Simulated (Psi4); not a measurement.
**wB97X-D/aug-cc-pVDZ (density fitting with def2-universal-jkfit, sweep point 3) run of BF3 (boron trifluoride)**

Aim: the vertical ionisation energy of BF3 (boron trifluoride) at wB97X-D/aug-cc-pVDZ (density fitting with def2-universal-jkfit, sweep point 3), from 2 runs. 

The results are computed with Psi4 1.11.

2 further runs of the same task are left out: 2 set aside as unsound or not needed.

**Experimental background.**

Boron trifluoride is a planar molecule of $D_{3h}$ symmetry. A compiled B–F distance, obtained from electron diffraction and infrared data, is $1.313$ Å [8].

Compiled vibrational fundamentals for the isotopologue $^{10}$BF$_3$ are $888\ \mathrm{cm^{-1}}$ for $\nu_1$ ($A_1'$), $718\ \mathrm{cm^{-1}}$ for $\nu_2$ ($A_2''$), $1505\ \mathrm{cm^{-1}}$ for $\nu_3$ ($E'$) and $482\ \mathrm{cm^{-1}}$ for $\nu_4$ ($E'$) [6]. In absolute terms the boron mass matters most for $\nu_3$, which lies some $50\ \mathrm{cm^{-1}}$ lower in the more abundant $^{11}$BF$_3$, whereas $\nu_1$ leaves the boron atom at rest and is almost unaffected. Compared with a static calculation, vibrational averaging lengthens the bond by a few thousandths of an ångström, and anharmonicity places the fundamentals about 1–2 % below the harmonic wavenumbers.

The compiled enthalpy of formation of the gas from the elements is $-271.082\ \mathrm{kcal\,mol^{-1}}$ at 0 K [1] and $-1135.95 \pm 0.8\ \mathrm{kJ\,mol^{-1}}$ at 298.15 K [2]. The standard molar entropy of the gas at 298.15 K is given as $254.12\ \mathrm{J\,mol^{-1}\,K^{-1}}$ [5].

Compiled ionisation energies from ultraviolet photoelectron spectroscopy cover four bands. The first, assigned to $1a_2'$, has an adiabatic energy of $15.57 \pm 0.02$ eV and a vertical energy of $15.95 \pm 0.02$ eV [4]. In the same order, the values are $16.30 \pm 0.01$ and $16.67 \pm 0.01$ eV for $1e''$, $16.92 \pm 0.01$ and $17.14 \pm 0.01$ eV for $3e'$, and $18.98 \pm 0.01$ and $19.13 \pm 0.02$ eV for $1a_2''$ [4]. The assignment of the first three bands is disputed: another study gives them to $3e'$, $1a_2'$ and $1e''$, in that order [4]. The gap between adiabatic and vertical energies narrows from $0.38$ eV in the first band to $0.15$ eV in the last.

Vacuum-ultraviolet absorption was measured with synchrotron radiation on gas enriched in $^{10}$B, at pressures up to 101 kPa; the uncertainty of $\pm 0.25$ nm on each peak reflects the spectrometer resolution [3]. The absorption in this range is very weak. Peaks occur at $137.88$, $139.41$ and $140.76$ nm in one band, and at $154.56$, $157.37$ and $159.95$ nm in a second [3]. A third band has peaks at $193.97$, $195.59$, $197.04$, $198.62$, $200.16$, $201.70$ and $203.37$ nm, tentatively read as a vibrational series of a transition that changes the molecular symmetry [3]. Neighbouring peaks in this band are about $0.05$ eV apart; if the reading is right, they mark vibronic levels, and no single one gives the vertical excitation energy. At shorter wavelengths, earlier work quoted in the same paper found its longest-wavelength distinctive feature at 95 nm, with a peak cross section of 45 Mb [3].

The compiled average dipole polarizability of the ground state is $3.31 \times 10^{-24}\ \mathrm{cm^3}$ [7]. This is well above the usual electronic polarizability, about $2.4 \times 10^{-24}\ \mathrm{cm^3}$, and is unsuited to comparison with a purely electronic result.

Compiled nuclear magnetic resonance data give a $^{19}$F shift of $-131$ ppm relative to CFCl$_3$, a $^{11}$B shift of $10$ ppm relative to Et$_2$O·BF$_3$, and a one-bond $^{11}$B–$^{19}$F coupling of $15$ Hz [9].

Sources

[1] a printed reference work, on thermochemical data of barium, beryllium, bismuth, boron compounds
[2] a printed reference work, on standard thermochemical values of elements and compounds
[3] "High-resolution, vacuum-ultraviolet absorption spectrum of boron trifluoride" (2014, arXiv:1410.4737)
[4] a printed reference work, on ultraviolet photoelectron ionization energies of small molecules
[5] a printed reference work, on thermodynamic functions of common elements and compounds
[6] a printed reference work, on vibrational frequencies of planar XY3 molecules and ions
[7] a printed reference work, on average electric dipole polarizabilities of molecules
[8] a printed reference work, on gas-phase structures of small inorganic molecules
[9] a printed reference work, on NMR chemical shifts and coupling constants of heteronuclei

The runs below aren't set against these values.

## 1. The structure to begin with

BF3: 4 atoms, total charge 0, spin state singlet. As SMILES, `FB(F)F`. The shape is that of a GFN2-xTB optimisation.

Bond lengths: B1–F2 1.301 Å, B1–F3 1.301 Å, B1–F4 1.301 Å. Angles: F2–B1–F3 120.0°, F2–B1–F4 120.0°, F3–B1–F4 120.0°.

## 2. A single-point energy at wB97X-D/aug-cc-pVDZ (density fitting with def2-universal-jkfit, sweep point 3)

Input file job.inp:

```
memory 1.6 GB

molecule m {
  B      0.000110     0.000040    -0.000210
  F      1.300290    -0.027650     0.013460
  F     -0.626240     1.139760    -0.017260
  F     -0.674160    -1.112140     0.004010
  symmetry c1
}

set {
  reference rks
  puream true
  scf_type df
  dft_radial_points 99
  dft_spherical_points 590
  df_basis_scf def2-universal-jkfit
}

energy('wb97x-d/aug-cc-pVDZ')
```

Run with:

```
$ psi4 -n 1 job.inp job.out
```

job.out:

```text
[...]
  Running in c1 symmetry.
[...]
  Nuclear repulsion =  112.011173961466355
[...]
  Multiplicity = 1
[...]
  Nalpha       = 16
  Nbeta        = 16
[...]
    Number of basis functions: 92
[...]
   @DF-RKS iter   1:  -324.39685177363100   -5.99294e-01   6.31975e-03 DIIS/ADIIS
[...]
   @DF-RKS iter   6:  -324.49916559737875   -5.73953e-08   5.70682e-07 DIIS
[...]
    Orbital Energies [Eh]
    ---------------------
    Doubly Occupied:
       1A    -24.875964     2A    -24.875921     3A    -24.875900
       4A     -7.036707     5A     -1.395601     6A     -1.354638
       7A     -1.354578     8A     -0.715696     9A     -0.678433
      10A     -0.678404    11A     -0.637002    12A     -0.566778
      13A     -0.566761    14A     -0.557263    15A     -0.557224
      16A     -0.524469
[...]
  @DF-RKS Final Energy:  -324.49916559737875
   => Energetics <=
    Nuclear Repulsion Energy =            112.0111739614663549
    One-Electron Energy =                -673.3124335478248668
    Two-Electron Energy =                 261.9482251622288800
    DFT Exchange-Correlation Energy =     -25.1459108374588425
    Empirical Dispersion Energy =          -0.0002203357902629
    VV10 Nonlocal Energy =                  0.0000000000000000
    Total Energy =                       -324.4991655973787488
[...]
 Multipole Moments:
 ------------------------------------------------------------------------------------
     Multipole            Electronic (a.u.)      Nuclear  (a.u.)        Total (a.u.)
 ------------------------------------------------------------------------------------
 L = 1.  Multiply by 2.5417464519 to convert [e a0] to [Debye]
 Dipole X            :          0.0004588           -0.0000500            0.0004087
 Dipole Y            :          0.0001444           -0.0000171            0.0001273
 Dipole Z            :         -0.0005950            0.0000955           -0.0004995
 Magnitude           :                                                    0.0006579
[...]
```

Run time: 21 s. Hardware: 1 thread of Intel Xeon at 2.50GHz (Skylake/Cascade Lake), shared host; peak memory 0.85 GiB.

## 3. The doublet cation at the same level

Input file bf3.inp:

```
memory 1.6 GB

molecule m {
  1 2
  B      0.000110     0.000040    -0.000210
  F      1.300290    -0.027650     0.013460
  F     -0.626240     1.139760    -0.017260
  F     -0.674160    -1.112140     0.004010
  units angstrom
  symmetry c1
}

set {
  reference            uks
  puream               true
  scf_type             df
  dft_radial_points    99
  dft_spherical_points 590
  df_basis_scf         def2-universal-jkfit
  maxiter              150
}

energy('wb97x-d/aug-cc-pVDZ')
print_variables()
```

Run with:

```
$ psi4 -n 1 bf3.inp bf3.out
```

bf3.out:

```text
[...]
  Running in c1 symmetry.
[...]
  Nuclear repulsion =  112.011173961466355
[...]
  Multiplicity = 2
[...]
  Nalpha       = 16
  Nbeta        = 15
[...]
    Number of basis functions: 92
[...]
   @DF-UKS iter   1:  -323.89692891131892   -9.93713e-02   3.07625e-03 ADIIS/DIIS
[...]
   @DF-UKS iter   8:  -323.92982891747391   -8.75534e-08   5.30270e-07 DIIS
[...]
   @S^2 Observed:                7.560508331E-01
[...]
    Orbital Energies [Eh]
    ---------------------
    Alpha Occupied:
       1A    -25.261095     2A    -25.261032     3A    -25.260940
       4A     -7.383535     5A     -1.759779     6A     -1.721025
       7A     -1.720985     8A     -1.059785     9A     -1.032329
      10A     -1.032315    11A     -0.976408    12A     -0.937787
      13A     -0.937725    14A     -0.909924    15A     -0.905503
      16A     -0.905448
    Alpha Virtual:
      17A     -0.202514    18A     -0.159789    19A     -0.079444
      20A     -0.079436    21A     -0.077465    22A     -0.033333
      23A      0.032321    24A      0.032335    25A      0.052214
[...]
  @DF-UKS Final Energy:  -323.92982891747391
   => Energetics <=
    Nuclear Repulsion Energy =            112.0111739614663549
    One-Electron Energy =                -662.0140085726311554
    Two-Electron Energy =                 250.9207105169458600
    DFT Exchange-Correlation Energy =     -24.8474844874647118
    Empirical Dispersion Energy =          -0.0002203357902629
    VV10 Nonlocal Energy =                  0.0000000000000000
    Total Energy =                       -323.9298289174739125
[...]
 Multipole Moments:
 ------------------------------------------------------------------------------------
     Multipole            Electronic (a.u.)      Nuclear  (a.u.)        Total (a.u.)
 ------------------------------------------------------------------------------------
 L = 1.  Multiply by 2.5417464519 to convert [e a0] to [Debye]
 Dipole X            :         -0.0002835           -0.0000500           -0.0003335
 Dipole Y            :         -0.0000999           -0.0000171           -0.0001169
 Dipole Z            :         -0.0006264            0.0000955           -0.0005309
 Magnitude           :                                                    0.0006378
[...]
```

It took 35 s on 1 thread of Intel Xeon at 2.50GHz (Skylake/Cascade Lake), shared host; peak memory 0.85 GiB.

## 4. Outcome

At wB97X-D/aug-cc-pVDZ (density fitting with def2-universal-jkfit, sweep point 3):

| quantity | value |
| --- | --- |
| singlet BF3: total energy | -324.49917 Eh |
| singlet BF3: dipole moment | 0.00 D |
| singlet BF3: HOMO energy | -14.27 eV |
| singlet BF3: LUMO energy | 1.26 eV |
| singlet BF3: HOMO–LUMO gap | 15.53 eV |
| singlet BF3: dispersion energy | -0.58 kJ/mol |
| doublet cation: total energy | -323.92983 Eh |
| doublet cation: HOMO energy (highest over α and β) | -23.40 eV |
| doublet cation: LUMO energy (lowest over α and β) | -16.76 eV |
| doublet cation: dispersion energy | -0.58 kJ/mol |
| doublet cation: ⟨S²⟩ | 0.756 |
| vertical ionisation energy (to the doublet cation) | 15.492 eV |

In words: The vertical ionisation energy comes to 15.49 eV (1495 kJ/mol). The negative HOMO energy of the first species, 14.27 eV, lies 1.22 eV below that difference.
